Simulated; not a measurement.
# Ge: the γ surface of a lattice plane

A grid of calculations on Ge (Fd-3m, No. 227; 6 atoms in the cell), to see where the energy is lowest and how it rises around there.

Computed with an electronic-structure code (DFT PBEsol, scalar-relativistic, plane waves, PAW, unless a step's input says otherwise).

1 further run of the same task is left out (set aside as unsound or not needed).

**The experiment to reproduce.**

The values are for bulk germanium in the cubic diamond structure (Fd-3m); all but the Raman line are taken from reference works and serve as general guides rather than fine tests. The room-temperature lattice constant is 0.5658 nm [5] and the density at 298 K is 5.3234 g/cm³ [6]; the two agree to within 0.1%. At room temperature the linear thermal expansion coefficient is 5.8 × 10⁻⁶ /K and the specific heat is 0.31 J/(g K) [7]. The room-temperature elastic constants are C11 = 1.289, C12 = 0.483 and C44 = 0.671, in units of 10¹² dyn/cm² [3]. Coherent inelastic neutron scattering at room temperature puts the zone-centre optical phonon at 9.02 ± 0.02 THz [1]. Micro-Raman scattering with 488 nm excitation gives 301 cm⁻¹ for the same mode in a bulk reference sample [8], which agrees within the neutron uncertainty. At X the neutron frequencies are 2.38 ± 0.02 THz (TA), 7.14 ± 0.02 THz (the degenerate LA/LO mode) and 8.17 ± 0.03 THz (TO) [1]. At L they are 1.87 ± 0.02 THz (TA), 6.63 ± 0.04 THz (LA), 7.27 ± 0.02 THz (the optical mode of L1 symmetry) and 8.55 ± 0.03 THz (TO) [1].

The fundamental gap is indirect, from Γ8 to L6, and magnetotransmission at 1.5 K gives 0.744 ± 0.001 eV [4]. The 1S indirect exciton, measured at 2.1 and 5.1 K, lies at 0.74046 ± 0.00003 eV [4], lower by the exciton binding energy of roughly 4 meV, so it is not itself the band gap. The direct gap at Γ, from magnetoabsorption, is 0.898 ± 0.001 eV at 1.5 K and 0.805 ± 0.001 eV at 293 K [4], a fall of 0.093 eV on warming. Electroreflectance at 10 K gives a valence-band spin-orbit splitting of 0.297 eV [4]. A static calculation without spin-orbit coupling misses the rise of the valence-band top by a third of this splitting, about 0.1 eV, as well as the zero-point lowering of the gaps, and both omissions make its gaps larger. The pressure coefficients are 5 × 10⁻⁶ eV cm²/kgf for the indirect gap and 12 × 10⁻⁶ eV cm²/kgf for the direct gap [9], or about 0.05 and 0.12 eV/GPa. The static dielectric constant at room temperature is 16.0 [7].

Cyclotron and magnetophonon resonance over 30–100 K give electron masses at the L minimum of 0.0807 ± 0.0008 m0 (transverse) and 1.57 ± 0.03 m0 (longitudinal) [2]. At 30 K the electron mass at Γ is 0.0380 ± 0.0005 m0 from piezomagnetoreflectance, and the split-off hole mass is 0.095 ± 0.007 m0 from piezomagnetoabsorption [2]. Cyclotron resonance at 4 K, with the field along [100], [110] and [111] in turn, gives heavy-hole masses of 0.284 ± 0.001, 0.352 ± 0.004 and 0.376 ± 0.001 m0, and light-hole masses of 0.0438 ± 0.0003, 0.0430 ± 0.0003 and 0.0426 ± 0.0002 m0 [2]. These hole masses describe orbits around the field direction, not the band curvature along it.

Sources

[1] a printed reference work, on heat capacities and phonon frequencies of group IV semiconductors
[2] a printed reference work, on effective masses and transport in group IV semiconductors
[3] a printed reference work, on silicon and semiconductor properties for mechanical sensors
[4] a printed reference work, on band gaps and excitons of Group IV semiconductors
[5] a printed reference work, on introduction to compound semiconductors and their properties
[6] a printed reference work, on unit conversions and silicon and germanium properties
[7] a printed reference work, on semiconductor property tables for germanium, silicon, gallium arsenide
[8] "Defect-free high Sn-content GeSn on insulator grown by rapid melting growth" (2016, doi:10.1038/srep38386)
[9] a printed reference work, on pressure dependence of semiconductor energy gaps

Compared below:

“Tuning superconductivity in nanosecond laser annealed boron doped Si1-xGex epilayers”, 2024, arxiv:2404.02748 quotes, for a bulk crystal of Ge: lattice constant a 5.6578 Å.

The runs below are set against these values where they give the same quantity.

**1. The system as given**

It takes space group Fd-3m (No. 227, cubic). Conventional cell: a = 5.658 Å, b = 5.658 Å, c = 5.658 Å, α = 90.00°, β = 90.00°, γ = 90.00°. Around Ge (site symmetry -43m) lie 4 Ge at 2.45 Å.

Coordinates:

```cif
data_structure
_symmetry_space_group_name_H-M 'P 1'
_symmetry_Int_Tables_number 1
_cell_length_a 4.0005
_cell_length_b 4.0005
_cell_length_c 4.0005
_cell_angle_alpha 60.000
_cell_angle_beta 60.000
_cell_angle_gamma 60.000
_cell_volume 45.27
loop_
_atom_site_label
_atom_site_type_symbol
_atom_site_fract_x
_atom_site_fract_y
_atom_site_fract_z
_atom_site_occupancy
Ge1 Ge 0.50000 0.50000 0.50000 1
Ge2 Ge 0.75000 0.75000 0.75000 1
```

The structure comes from the Crystallography Open Database.

**2. Probe: one point at the start**

input.yaml

```yaml
crystal:
  lattice:
    - [0.0, 2.82877, 2.82877]
    - [2.82877, 0.0, 2.82877]
    - [2.82877, 2.82877, 0.0]
  atoms:
    - { symbol: Ge, position: [0.5, 0.5, 0.5] }
    - { symbol: Ge, position: [0.75, 0.75, 0.75] }
basis:
  ecutwfc: 420
kpoints:
  mp_grid: { grid: [6, 6, 6] }
hamiltonian:
  xc: pbesol
  pseudopotentials: { kind: paw }
scf:
  occupations: { method: gaussian, width: 0.1 }
output:
  forces: true
  stress: true
  eigenvalues: true
```

Run with:

```
$ dft run input.yaml --threads 2 --pin off --max-ram 4096MiB --backend cpu --events-out ev --progress --plain --runs-dir out
```

What it wrote, cut to the lines that bear on the results:

```text
Warning: RAYON_NUM_THREADS=2 ignored (pool sized by the plan → 2); use --threads N
[...]
Pseudopotentials: kind: paw
Pseudopotential: Ge, paw, valence charge 14, recommended cutoff 420 eV (normal), Ge.paw
Functional definition: PBEsol
[...]
Crystal: 2 atoms, lattice volume = 45.271 Å³
Basis set: ecut = 420 eV, 893 PW (Γ), exchange–correlation on 54×54×54 points (8 copies of the dense FFT grid, shifted against one another)
Bands: 18, of which v1, the nominal top of the filled ones, is band 14 counted from 1 (13 counted from 0)
Symmetry: 48 space group operations
Space group: Fd-3m (ITA 227), of the structure as read, at distance tolerance 3.6e-5 Å
k-points: 16 of 216
[...]
SCF converged after 7 iterations
Free energy (F): -8506.946596 eV
[...]
E sigma→0 (E₀):  -8506.945886 eV
Entropy (-TS):   -0.001420 eV (-0.710 meV/atom)
Fermi energy:    8.476383 eV
[...]
--- Forces (eV/Å), atoms counted from 1 ---
  atom   1  Ge     0.00000000    -0.00000000     0.00000000
  atom   2  Ge     0.00000000    -0.00000000    -0.00000000
[...]
--- Stress (GPa, compression-positive) ---
        0.727689       0.000000      -0.000000
        0.000000       0.727689      -0.000000
        0.000000       0.000000       0.727689
  P = ⅓ Tr σ = 0.7277 GPa (7.277 kbar)
--- Band table (eV; the first three rows and the last of 16) ---
  k-point 0: bands = ["-16.3553", "-16.3553", "-16.3553", "-16.3193", "-16.3193", "-16.1074", "-16.1074", "-16.1074", "-16.0943", "-16.0943", "-4.3448", "8.4370", "8.4527", "8.4527", "8.4527", "10.9748", "10.9748", "10.9748"]
[...]
```

It took 1.1 s on 2 threads of Arm Neoverse N1, shared host; peak memory 0.28 GiB.

The probe gives pressure 0.7 GPa, largest force 0.00 eV/Å, gap on this mesh none (metal). By this gap the next run takes a mesh of 14×14×14.

**3. The relaxation**

input.yaml, as its differences from that of step 2:

```diff
@@ -11,3 +11,3 @@
 kpoints:
-  mp_grid: { grid: [6, 6, 6] }
+  mp_grid: { grid: [14, 14, 14] }
 hamiltonian:
@@ -21 +21,10 @@
   eigenvalues: true
+  write_density: true
+  write_potential: true
+  elf: true
+  volumetric_format: npy
+relax:
+  adjacent_minimum: "off"
+  f_tol: 0.005
+  max_steps: 80
+  cell: { stress_tol: 0.05 }
```

Run with:

```
$ dft run input.yaml --threads 2 --pin off --max-ram 4096MiB --backend cpu --events-out ev --progress --plain --runs-dir out
```

What it wrote:

```text
Warning: RAYON_NUM_THREADS=2 ignored (pool sized by the plan → 2); use --threads N
Engine: dft, aarch64-unknown-linux-gnu
[... 3 set-up lines as earlier in the session ...]
  exchange = pbesol_x
  correlation = pbesol_c
Crystal: 2 atoms, lattice volume = 45.271 Å³
Basis set: ecut = 420 eV, 893 PW (Γ), exchange–correlation on 54×54×54 points (8 copies of the dense FFT grid, shifted against one another)
Bands: 18, of which v1, the nominal top of the filled ones, is band 14 counted from 1 (13 counted from 0)
[... 2 set-up lines as earlier in the session ...]
k-points: 104 of 2744
Non-local potential: Ge, projectors of the file, l = 0: 2, l = 1: 2, l = 2: 3, l = 3: 1
PAW form: soft (Blöchl's): semilocal exchange-correlation on the pseudo side does not see the compensation charge
PAW frozen core: Ge, regenerated for the run's functional, and the local potential with it (the file was generated under x = pbe(κ = 0.804, μ = 0.2195149727645171), c = pbe(β = 0.06672455060314922))
PAW one-centre angular grid: Ge, 590 points (default); XC on 64 Gauss nodes
Initial density: superposition of atomic densities (neutral atoms: chi_scale 0, normalization atom), corrected by the library's trained network
Initial wavefunctions: pseudopotential atomic-orbital guess
Functional: x = pbesol(κ = 0.804, μ = 0.12345679012345678), c = pbesol(β = 0.046)
SCF iter   1: F=—  HF=-8506.994383 eV  |F-HF|=—  |Δ(HF+E_count)|=         —  Δρ=2.55e-3  dr2=3.48e-3  ethr=1.77e-3  ⟨swp⟩=5.7  Hψ=8760  notcnv=0
preconditioner: auto → none  [insulator: Δε(μ)=0.113 eV  Ē_g=23.357 eV  σ=0.100 eV  W_gap=0.54  n_scr=14 (ndim 8)  ℏωp=29.2 eV  f_vac=0.074  D(μ)=0.04/eV (n_scr^D=0)  ε∞_Penn≈2.6]
SCF iter   2: F=—  HF=-8506.992942 eV  |F-HF|=—  |Δ(HF+E_count)|=   1.44e-3  Δρ=1.24e-3  dr2=5.53e-4  ethr=1.24e-5  ⟨swp⟩=2.2  Hψ=3310  notcnv=0
SCF iter   3: F=—  HF=-8506.993054 eV  |F-HF|=—  |Δ(HF+E_count)|=   1.12e-4  Δρ=2.40e-4  dr2=1.99e-5  ethr=1.97e-6  ⟨swp⟩=2.0  Hψ=3329  notcnv=0
SCF iter   4: F=—  HF=-8506.993059 eV  |F-HF|=—  |Δ(HF+E_count)|=   5.59e-6  Δρ=2.12e-4  dr2=1.04e-5  ethr=7.11e-8  ⟨swp⟩=2.0  Hψ=3332  notcnv=0
SCF iter   5: F=—  HF=-8506.993045 eV  |F-HF|=—  |Δ(HF+E_count)|=   1.39e-5  Δρ=2.55e-5  dr2=1.49e-7  ethr=3.72e-8  ⟨swp⟩=2.0  Hψ=3329  notcnv=0
SCF iter   6: F=-8506.993045 eV  HF=-8506.993045 eV  |F-HF|=2.21e-9  |Δ(HF+E_count)|=   1.06e-7  Δρ=2.22e-6  dr2=1.04e-9  ethr=3.57e-10  ⟨swp⟩=8.1  Hψ=12826  notcnv=0
SCF 1 converged in 6 iterations: F = -8506.993045 eV  dr2 = 1.04e-9
relax step   1: F+E_penalty+E_count = -8506.99304508 eV  Δ(F+E_penalty+E_count) = +0.000e0 eV  max|allowed force component| = 1.156e-18 eV/Å  Δτ_max = 0.0000 Å  P = +0.664 GPa  Ω = 45.271 Å³  (6 SCF iters, dr2 threshold 1.00e-7 eV, accepted)
Crystal: 2 atoms, lattice volume = 45.627 Å³
Initial density: handed on by an earlier stage of this run
Initial wavefunctions: those handed on with the density
iter 1 solved again at ethr=3.21e-7 eV; its pass at ethr=3.10e-3 eV (dr2=8.98e-5 eV) is discarded
SCF iter   1: F=—  HF=-8506.993865 eV  |F-HF|=—  |Δ(HF+E_count)|=         —  Δρ=3.52e-4  dr2=6.71e-5  ethr=3.21e-7  ⟨swp⟩=2.0  Hψ=10138  notcnv=0
preconditioner: auto → Kerker (q_TF=auto, 2.515 Å⁻¹)  [metal: Δε(μ)=0.093 eV  Ē_g=23.373 eV  σ=0.100 eV  W_gap=0.45  n_scr=14 (ndim 8)  ℏωp=29.1 eV  f_vac=0.063  D(μ)=0.05/eV (n_scr^D=0)]
SCF iter   2: F=—  HF=-8506.993868 eV  |F-HF|=—  |Δ(HF+E_count)|=   3.02e-6  Δρ=2.40e-4  dr2=3.69e-5  ethr=2.40e-7  ⟨swp⟩=1.0  Hψ=1872  notcnv=0
SCF iter   3: F=—  HF=-8506.993865 eV  |F-HF|=—  |Δ(HF+E_count)|=   2.97e-6  Δρ=5.48e-5  dr2=3.00e-6  ethr=1.32e-7  ⟨swp⟩=1.2  Hψ=1895  notcnv=0
SCF iter   4: F=—  HF=-8506.993866 eV  |F-HF|=—  |Δ(HF+E_count)|=   1.55e-6  Δρ=2.43e-5  dr2=1.43e-7  ethr=7.14e-10  ⟨swp⟩=6.2  Hψ=12264  notcnv=0
SCF iter   5: F=-8506.993866 eV  HF=-8506.993866 eV  |F-HF|=5.41e-8  |Δ(HF+E_count)|=   1.86e-7  Δρ=8.87e-6  dr2=2.57e-8  ethr=5.10e-10  ⟨swp⟩=8.0  Hψ=12722  notcnv=0
SCF 2 converged in 5 iterations: F = -8506.993866 eV  dr2 = 2.57e-8
relax step   2: F+E_penalty+E_count = -8506.99386621 eV  Δ(F+E_penalty+E_count) = -8.211e-4 eV  max|allowed force component| = 8.327e-17 eV/Å  Δτ_max = 0.0000 Å  P = +0.124 GPa  Ω = 45.627 Å³  energy of the carried Pulay correction = -5.150e-5 eV  (5 SCF iters, dr2 threshold 2.00e-7 eV, accepted)
Crystal: 2 atoms, lattice volume = 45.710 Å³
iter 1 solved again at ethr=1.66e-8 eV; its pass at ethr=3.10e-3 eV (dr2=4.66e-6 eV) is discarded
SCF iter   1: F=—  HF=-8506.993883 eV  |F-HF|=—  |Δ(HF+E_count)|=         —  Δρ=7.95e-5  dr2=3.63e-6  ethr=1.66e-8  ⟨swp⟩=2.0  Hψ=10137  notcnv=0
preconditioner: auto → Kerker (q_TF=auto, 2.514 Å⁻¹)  [metal: Δε(μ)=0.088 eV  Ē_g=23.367 eV  σ=0.100 eV  W_gap=0.43  n_scr=14 (ndim 8)  ℏωp=29.1 eV  f_vac=0.062  D(μ)=0.05/eV (n_scr^D=0)]
SCF iter   2: F=—  HF=-8506.993887 eV  |F-HF|=—  |Δ(HF+E_count)|=   3.88e-6  Δρ=5.49e-5  dr2=2.05e-6  ethr=1.30e-8  ⟨swp⟩=1.0  Hψ=1872  notcnv=0
SCF iter   3: F=—  HF=-8506.993887 eV  |F-HF|=—  |Δ(HF+E_count)|=   6.16e-8  Δρ=1.32e-5  dr2=1.08e-7  ethr=7.33e-9  ⟨swp⟩=2.0  Hψ=2285  notcnv=0
SCF iter   4: F=—  HF=-8506.993887 eV  |F-HF|=—  |Δ(HF+E_count)|=   8.17e-8  Δρ=7.54e-6  dr2=1.55e-8  ethr=1.38e-10  ⟨swp⟩=7.2  Hψ=11168  notcnv=0
SCF iter   5: F=-8506.993887 eV  HF=-8506.993887 eV  |F-HF|=2.49e-9  |Δ(HF+E_count)|=   8.82e-9  Δρ=1.54e-6  dr2=9.98e-10  ethr=5.54e-11  ⟨swp⟩=6.7  Hψ=10053  notcnv=0
SCF 3 converged in 5 iterations: F = -8506.993887 eV  dr2 = 9.98e-10
relax step   3: F+E_penalty+E_count = -8506.99388714 eV  Δ(F+E_penalty+E_count) = -2.093e-5 eV  max|allowed force component| = 3.701e-17 eV/Å  Δτ_max = 0.0000 Å  P = +0.002 GPa  Ω = 45.710 Å³  energy of the carried Pulay correction = -6.341e-5 eV  (5 SCF iters, dr2 threshold 3.86e-8 eV, accepted)
Initial wavefunctions: pseudopotential atomic-orbital guess (no wavefunctions were taken with the density)
iter 1 solved again at ethr=2.35e-7 eV; its pass at ethr=3.10e-3 eV (dr2=6.58e-5 eV) is discarded
SCF iter   1: F=—  HF=-8506.993947 eV  |F-HF|=—  |Δ(HF+E_count)|=         —  Δρ=5.48e-6  dr2=2.89e-9  ethr=2.35e-7  ⟨swp⟩=2.4  Hψ=12825  notcnv=0
eigensolver tolerance schedule: the retry pair's looser diagonalisation over-reported the residual by 22794.73 of it (diagonalisation noise at an unbounded share of the residual, at the tolerance the schedule requests for it); recorded, not acted on — ethr = c·dr2/N_el stays at c = 1.0e-1
SCF iter   2: F=—  HF=-8506.993952 eV  |F-HF|=—  |Δ(HF+E_count)|=   4.62e-6  Δρ=5.27e-6  dr2=5.42e-9  ethr=1.03e-11  ⟨swp⟩=3.0  Hψ=4526  notcnv=0
SCF iter   3: F=—  HF=-8506.993952 eV  |F-HF|=—  |Δ(HF+E_count)|=   1.89e-9  Δρ=2.54e-6  dr2=1.34e-9  ethr=1.03e-11  ⟨swp⟩=2.0  Hψ=3128  notcnv=0
SCF iter   4: F=—  HF=-8506.993952 eV  |F-HF|=—  |Δ(HF+E_count)|=  4.75e-10  Δρ=2.77e-7  dr2=3.80e-11  ethr=4.79e-12  ⟨swp⟩=2.0  Hψ=2188  notcnv=0
SCF iter   5: F=-8506.993952 eV  HF=-8506.993952 eV  |F-HF|=9.09e-12  |Δ(HF+E_count)|=  7.64e-11  Δρ=1.18e-7  dr2=9.30e-12  ethr=1.00e-12  ⟨swp⟩=5.0  Hψ=7078  notcnv=0
SCF 4 converged in 5 iterations: F = -8506.993952 eV  dr2 = 9.30e-12
relax step   4: F+E_penalty+E_count = -8506.99395171 eV  Δ(F+E_penalty+E_count) = -6.457e-5 eV  max|allowed force component| = 1.018e-16 eV/Å  Δτ_max = 0.0000 Å  P = +0.003 GPa  Ω = 45.710 Å³  stress off target by 2.51e-3 GPa  SCF on the basis re-selected at this cell (its energy is not comparable with the rows above)  (5 SCF iters)
basis re-selected at this cell: Δ(F+E_penalty+E_count) = -6.457e-5 eV, ΔP = +0.000 GPa vs the last step (what re-selecting the basis moved, of the pressure what is left beyond the Pulay correction that the steps carried, after the strain that the cell walked since its last selection, with what the two solves' SCF thresholds leave and, on support functions, any second-order correction that the steps lacked; it is no measure of the basis error at this ecutwfc). This SCF's stress stands 2.51e-3 GPa from its target on what of the cell is left free (relax.cell.stress_tol is 5.00e-2 GPa) and its largest allowed force component is 1.02e-16 eV/Å (relax.f_tol is 5.00e-3 eV/Å): within both
SCF converged after 5 iterations
Free energy (F): -8506.993952 eV
Harris-Foulkes:  -8506.993952 eV  (|F-HF|=9.09e-12)
Internal energy: -8506.993706 eV  (E = F + TS)
E sigma→0 (E₀):  -8506.993829 eV
Entropy (-TS):   -0.000246 eV (-0.123 meV/atom)
Fermi energy:    8.330627 eV
--- Per-component energies (eV) ---
  E_band       = -305.523822
  E_kinetic    = 222.985128
  E_local      = -4957.839189  (includes V_loc(G=0)·N_el)
  E_nonlocal   = 840.238442
  E_hartree    = 2172.510571
  E_xc         = -149.891915
  E_vxc        = -129.403848  (∫ρ·V_xc dr)
  E_paw        = -3958.192888  (= ΣΔE_a)
  E_vpaw       = -626.526365  (= ΣTr[D̂ρ^β])
  E_aug_tail   = 0.000813  (compensation charges beyond the density's cutoff)
  E_ewald      = -2678.640539
  E_core_change = 1.835872  (= ΣΔE_core)
  E_smearing   = -0.000246  (= −TS)
  E_closure    = 0.000000  (closes the sum)
  Σ components = -8506.993952   (vs F -8506.993952, Δ=0.00e0)
--- Forces (eV/Å), atoms counted from 1 ---
  atom   1  Ge    -0.00000000     0.00000000    -0.00000000
  atom   2  Ge     0.00000000     0.00000000     0.00000000
  max |Σ_I F_I| component: 1.62e-17 eV/Å
--- Stress (GPa, compression-positive) ---
        0.002507      -0.000000      -0.000000
       -0.000000       0.002507      -0.000000
       -0.000000       0.000000       0.002507
  P = ⅓ Tr σ = 0.0025 GPa (0.025 kbar)
--- Band table (eV; the first three rows and the last of 104) ---
  k-point 0: bands = ["-16.4824", "-16.4824", "-16.4824", "-16.4468", "-16.4468", "-16.2403", "-16.2403", "-16.2403", "-16.2280", "-16.2280", "-4.4074", "8.2120", "8.3154", "8.3154", "8.3154", "10.8378", "10.8378", "10.8378"]
  k-point 1: bands = ["-16.4856", "-16.4856", "-16.4815", "-16.4425", "-16.4425", "-16.2458", "-16.2458", "-16.2413", "-16.2232", "-16.2232", "-4.3454", "6.9664", "8.1901", "8.1901", "9.1325", "11.0046", "11.0046", "11.1013"]
  k-point 2: bands = ["-16.4919", "-16.4919", "-16.4792", "-16.4333", "-16.4333", "-16.2545", "-16.2545", "-16.2440", "-16.2160", "-16.2160", "-4.1611", "5.5816", "7.9041", "7.9041", "9.2458", "11.3862", "11.3862", "11.9994"]
  k-point 103: bands = ["-16.5284", "-16.5284", "-16.3928", "-16.3928", "-16.3412", "-16.3412", "-16.3094", "-16.3094", "-16.1759", "-16.1759", "-0.4578", "-0.4578", "4.4571", "4.4571", "11.9182", "11.9182", "13.6246", "13.6246"]
--- Relaxed structure (3 steps of the walk, 3 accepted, 1 SCFs on fresh bases) ---
  F+E_penalty+E_count = -8506.99395171 eV   max|allowed force component| = 1.018e-16 eV/Å   (the final SCF, on the basis selected at the relaxed cell)
  cell:  # Å, volume = 45.7101 Å³
    - [-3.3119918213821335e-34, 2.8378806839120987, 2.8378806839120987]
    - [2.8378806839120987, 2.706916392475782e-34, 2.8378806839120987]
    - [2.8378806839120987, 2.8378806839120987, 2.197379189186223e-34]
  atoms:
    - { symbol: Ge, position: [0.5, 0.5, 0.5] }
    - { symbol: Ge, position: [0.75, 0.75, 0.75] }
```

Run time: 18 s. Hardware: 2 threads of Arm Neoverse N1, shared host; peak memory 0.37 GiB.

Step by step:

| step | E - E(step 1) (eV/cell) | largest force component (eV/Å) | pressure (GPa) | volume (Å³) |
| --- | --- | --- | --- | --- |
| 1 | 0.0000 | 0.0000 | 0.66 | 45.27 |
| 2 | -0.0008 | 0.0000 | 0.12 | 45.63 |
| 3 | -0.0008 | 0.0000 | 0.00 | 45.71 |
| 4 | -0.0009 | 0.0000 | 0.00 | 45.71 |

Step 1 is the start. Step 4 repeats the geometry before it on a plane-wave basis chosen anew for that cell, so its energy need not be comparable with the rows above.

Lengths and angles in the start's conventional setting:

|  | before | after | change |
| --- | --- | --- | --- |
| a (Å) | 5.658 | 5.676 | +0.3 % |
| b (Å) | 5.658 | 5.676 | +0.3 % |
| c (Å) | 5.658 | 5.676 | +0.3 % |
| volume (Å³/atom) | 22.64 | 22.86 | +1.0 % |
| shortest distance (Å) | 2.450 | 2.458 | +0.3 % |
| space group (0.01 Å) | Fd-3m | Fd-3m | same |

Forces and stress were held to the start's 48 operations: a distortion of lower symmetry was not tested.

Axes a, b and c in the maps are those of this run's conventional cell (a, b, c = 5.676, 5.676, 5.676 Å).

Density in a lattice plane of the grid's cell (edges 5.68 and 5.68 Å, at 0.000 of the third edge), which holds Ge.

Ten even steps from ' ' (0.02 e/Å³) to '@' (48.38 e/Å³):
```
                      ::++::                    
                                                
                                                
                                                
                                                
                                                
                                                
                                                
++::                                          ::
@@**..                                      ..**
++::                                          ::
                                                
                                                
                                                
                                                
                                                
                                                
                                                
                      ::++::                    
                    ..**@@**..                  
```
Columns run along the first of these edges and rows up along the second, over one cell in 24 and 20 even steps from the bottom left corner. Atoms in the plane (fractional): Ge at (0.00, 0.50), Ge at (0.50, 0.00).

ELF in the same plane.

Values, 12 rows by 12 columns:
```
0.03 0.05 0.14 0.41 0.47 0.28 0.11 0.28 0.47 0.41 0.14 0.05
0.11 0.14 0.24 0.42 0.59 0.47 0.40 0.47 0.59 0.42 0.24 0.14
0.38 0.41 0.42 0.39 0.42 0.41 0.38 0.41 0.42 0.39 0.42 0.41
0.40 0.47 0.59 0.42 0.24 0.14 0.11 0.14 0.24 0.42 0.59 0.47
0.11 0.28 0.47 0.41 0.14 0.05 0.03 0.05 0.14 0.41 0.47 0.28
0.02 0.11 0.40 0.38 0.11 0.03 0.01 0.03 0.11 0.38 0.40 0.11
0.11 0.28 0.47 0.41 0.14 0.05 0.03 0.05 0.14 0.41 0.47 0.28
0.40 0.47 0.59 0.42 0.24 0.14 0.11 0.14 0.24 0.42 0.59 0.47
0.38 0.41 0.42 0.39 0.42 0.41 0.38 0.41 0.42 0.39 0.42 0.41
0.11 0.14 0.24 0.42 0.59 0.47 0.40 0.47 0.59 0.42 0.24 0.14
0.03 0.05 0.14 0.41 0.47 0.28 0.11 0.28 0.47 0.41 0.14 0.05
0.01 0.03 0.11 0.38 0.40 0.11 0.02 0.11 0.40 0.38 0.11 0.03
```
Columns run along the first of these edges and rows up along the second, over one cell in 12 and 12 even steps from the bottom left corner. Atoms in the plane (fractional): Ge at (0.00, 0.50), Ge at (0.50, 0.00).

Both are smooth fields of the valence electrons: close to the nuclei they are not physical.

The highest ELF values outside the cores: 0.75 on the Ge–Ge line, 1.2 Å from Ge.

(Continued in part 2 of 3.)
